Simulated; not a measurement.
# Scandium, hcp under LDA: how the Methfessel-Paxton smearing moves the result

A convergence test of the Methfessel-Paxton smearing width. The geometry was relaxed under LDA beforehand and stays fixed; 7 values are run, from 0.01 to 1.0 eV. Wanted are the values from which on the energy stays within 10 and 1 meV/atom, and the pressure within 0.5 GPa, of the narrowest run. Within the series other settings stay, but some runs also write fields, which adds to their time. Spin polarisation is left out.

Computed with an electronic-structure code (DFT LDA, plane waves with PAW, scalar-relativistic, unless a step says otherwise).

### 1 The starting structure

The structure is hexagonal, space group P6_3/mmc (No. 194). Conventional cell: a = 3.227 Å, b = 3.227 Å, c = 5.009 Å, α = 90.00°, β = 90.00°, γ = 120.00°. Around Sc (site symmetry -6m2) lie 12 Sc at 3.12 to 3.23 Å.

Structure file:

```cif
data_structure
_symmetry_space_group_name_H-M 'P 1'
_symmetry_Int_Tables_number 1
_cell_length_a 3.2269
_cell_length_b 3.2269
_cell_length_c 5.0094
_cell_angle_alpha 90.000
_cell_angle_beta 90.000
_cell_angle_gamma 120.000
_cell_volume 45.17
loop_
_atom_site_label
_atom_site_type_symbol
_atom_site_fract_x
_atom_site_fract_y
_atom_site_fract_z
_atom_site_occupancy
Sc1 Sc 0.33333 0.66667 0.25000 1
Sc2 Sc 0.66667 0.33333 0.75000 1
```

### 2 With a width of 0.01 eV

The run at 0.01 eV.

Input file input.yaml:

```yaml
crystal:
  lattice:
    - [3.2269060027, 0.0, 0.0]
    - [-1.6134530014, 2.794582574, 0.0]
    - [0.0, 0.0, 5.0094253455]
  atoms:
    - { symbol: Sc, position: [0.3333333333, 0.6666666667, 0.25] }
    - { symbol: Sc, position: [0.6666666667, 0.3333333333, 0.75] }
hamiltonian:
  xc: lda
  pseudopotentials:
    kind: paw
    paw:
      Sc: "pseudopotentials/Sc.paw"
basis:
  ecutwfc: 420
  fft_grid_basis: typed
kpoints:
  mp_grid: { grid: [11, 11, 6], shift: [0, 0, 0] }
magnetization:
  spin_polarized: false
scf:
  occupations: { method: methfessel_paxton, width: 0.01 }
  lower_state_search: "off"
output:
  stress: true
```

On the command line:

```console
$ dft run input.yaml --threads 2 --pin off --max-ram 5120MiB --backend cpu --events-out ev --progress --plain --runs-dir out
```

### 3 With a width of 0.03 eV

The run at 0.03 eV.

Changes to input.yaml since step 2:

```diff
@@ -22,3 +22,3 @@
 scf:
-  occupations: { method: methfessel_paxton, width: 0.01 }
+  occupations: { method: methfessel_paxton, width: 0.03 }
   lower_state_search: "off"
```

### 4 With a width of 0.1 eV

The run at 0.1 eV.

Changes to input.yaml since step 3:

```diff
@@ -22,3 +22,3 @@
 scf:
-  occupations: { method: methfessel_paxton, width: 0.03 }
+  occupations: { method: methfessel_paxton, width: 0.1 }
   lower_state_search: "off"
```

### 5 With a width of 0.2 eV

The run at 0.2 eV.

Changes to input.yaml since step 4:

```diff
@@ -22,3 +22,3 @@
 scf:
-  occupations: { method: methfessel_paxton, width: 0.1 }
+  occupations: { method: methfessel_paxton, width: 0.2 }
   lower_state_search: "off"
```

### 6 With a width of 0.3 eV

The run at 0.3 eV.

Changes to input.yaml since step 5:

```diff
@@ -22,3 +22,3 @@
 scf:
-  occupations: { method: methfessel_paxton, width: 0.2 }
+  occupations: { method: methfessel_paxton, width: 0.3 }
   lower_state_search: "off"
```

### 7 With a width of 0.6 eV

The run at 0.6 eV.

Changes to input.yaml since step 6:

```diff
@@ -22,3 +22,3 @@
 scf:
-  occupations: { method: methfessel_paxton, width: 0.3 }
+  occupations: { method: methfessel_paxton, width: 0.6 }
   lower_state_search: "off"
```

### 8 With a width of 1.0 eV

The run at 1.0 eV.

Changes to input.yaml since step 7:

```diff
@@ -22,3 +22,3 @@
 scf:
-  occupations: { method: methfessel_paxton, width: 0.6 }
+  occupations: { method: methfessel_paxton, width: 1.0 }
   lower_state_search: "off"
@@ -26 +26,5 @@
   stress: true
+  write_density: true
+  write_potential: true
+  elf: true
+  volumetric_format: npy
```

(Steps that only read results are left out.)

Q: Predict the outcome of this session.

**Answer**, as computed:

| quantity | value |
| --- | --- |
| E(σ → 0) stays within 10 meV/atom of 0.01 eV | up to 0.6 eV |
| E(σ → 0) stays within 1 meV/atom | up to 0.2 eV |
| pressure stays within 0.5 GPa | up to 1.0 eV |
| pressure at 0.01 eV | -0.25 GPa |
| energy of a separate run on a finer mesh (18×18×10) | +0.2 meV/atom from 0.01 eV |

The far end, 1.0 eV, lies -19.4 meV/atom and +0.1 GPa from the yardstick. The free energy F moves by -20.8 meV/atom over the range, and the estimate for σ → 0 by -19.4. This scheme cancels the term in the square of the width, so F moves little up to 0.2 eV. The mesh (11×11×6) is fixed, so the narrowest widths carry a k-point error of their own. A run on a finer mesh agrees with the yardstick to 1 meV/atom. The cell taken over is 10 % smaller than the measured one (25.00 Å³/atom, COD), which weighs on all values here.

**Sources of the measured values.**

The values for scandium metal are compiled ones from reference works, suited to a general check of a calculation rather than a fine test. The hexagonal cell has a = 3.31 Å [1] and c = 5.274 ± 0.002 Å, the latter from diffraction data for the α phase [2]. The density is given as 2.992 g/cm³ for the hcp metal [5] and as 2.99 g/cm³ in two other compilations [6, 7], one of them specifying 20 °C [6].

The cohesive energy, from the solid to neutral ground-state atoms at 0 K, is 3.90 eV/atom [8]; a value of 89.9 kcal/mol [10] is the same energy in other units. The enthalpy of atomization at 298.15 K is 377.8 kJ/mol [9], and the same figure is tabulated as the standard enthalpy of sublimation to the monatomic gas [12]. This enthalpy includes the difference in heat content between gas and crystal, which raises it by about 2 kJ/mol over the 0 K energy. A static calculation that omits the zero-point motion of the lattice should give a cohesive energy larger than the 0 K value by roughly 0.03 eV/atom.

The standard entropy at 298 K is 34.6 J/(mol K) [4], and the temperature coefficient of the chemical potential, with its sign reversed, gives 34.64 J/(mol K) [3]. The transition from α to β scandium takes up 4.00 kJ/mol [4]; it occurs at high temperature, near 1600 K, where the metal becomes body-centred cubic, so this enthalpy is not the static energy difference between the two structures.

The quadrupole coupling e²Qq of ⁴⁵Sc in the metal, measured by NMR at room temperature, is 2.02 MHz [11]. Comparison with a computed electric field gradient also requires the nuclear quadrupole moment of ⁴⁵Sc.

Sources

[1] a printed reference work, on periodic table of element crystal structure data
[2] a printed reference work, on crystal structures and lattice constants of metals
[3] a printed reference work, on table of chemical potentials and temperature coefficients
[4] a printed reference work, on thermodynamic properties of rare-earth metals
[5] a printed reference work, on physical and magnetic constants of rare-earth metals
[6] a printed reference work, on unit conversions and physical properties of metals
[7] a printed reference work, on physical constants of elements and inorganic compounds
[8] a printed reference work, on covalent crystals and cohesive energies of elements
[9] a printed reference work, on atomization energies and heats of formation in teaching
[10] a printed reference work, on crystal bonding, cohesive energies and elasticity of elements
[11] a printed reference work, on nuclear quadrupole resonance data for metal compounds
[12] a printed reference work, on standard thermodynamic properties of inorganic substances

Run times: 8 timed runs behind this (inputs of 2 atoms) took 0.79 to 2.6 s of wall time each (median 0.82 s), on 2 threads of Arm Neoverse V2. The hosts were shared, so the times are rough. The program was a development build.
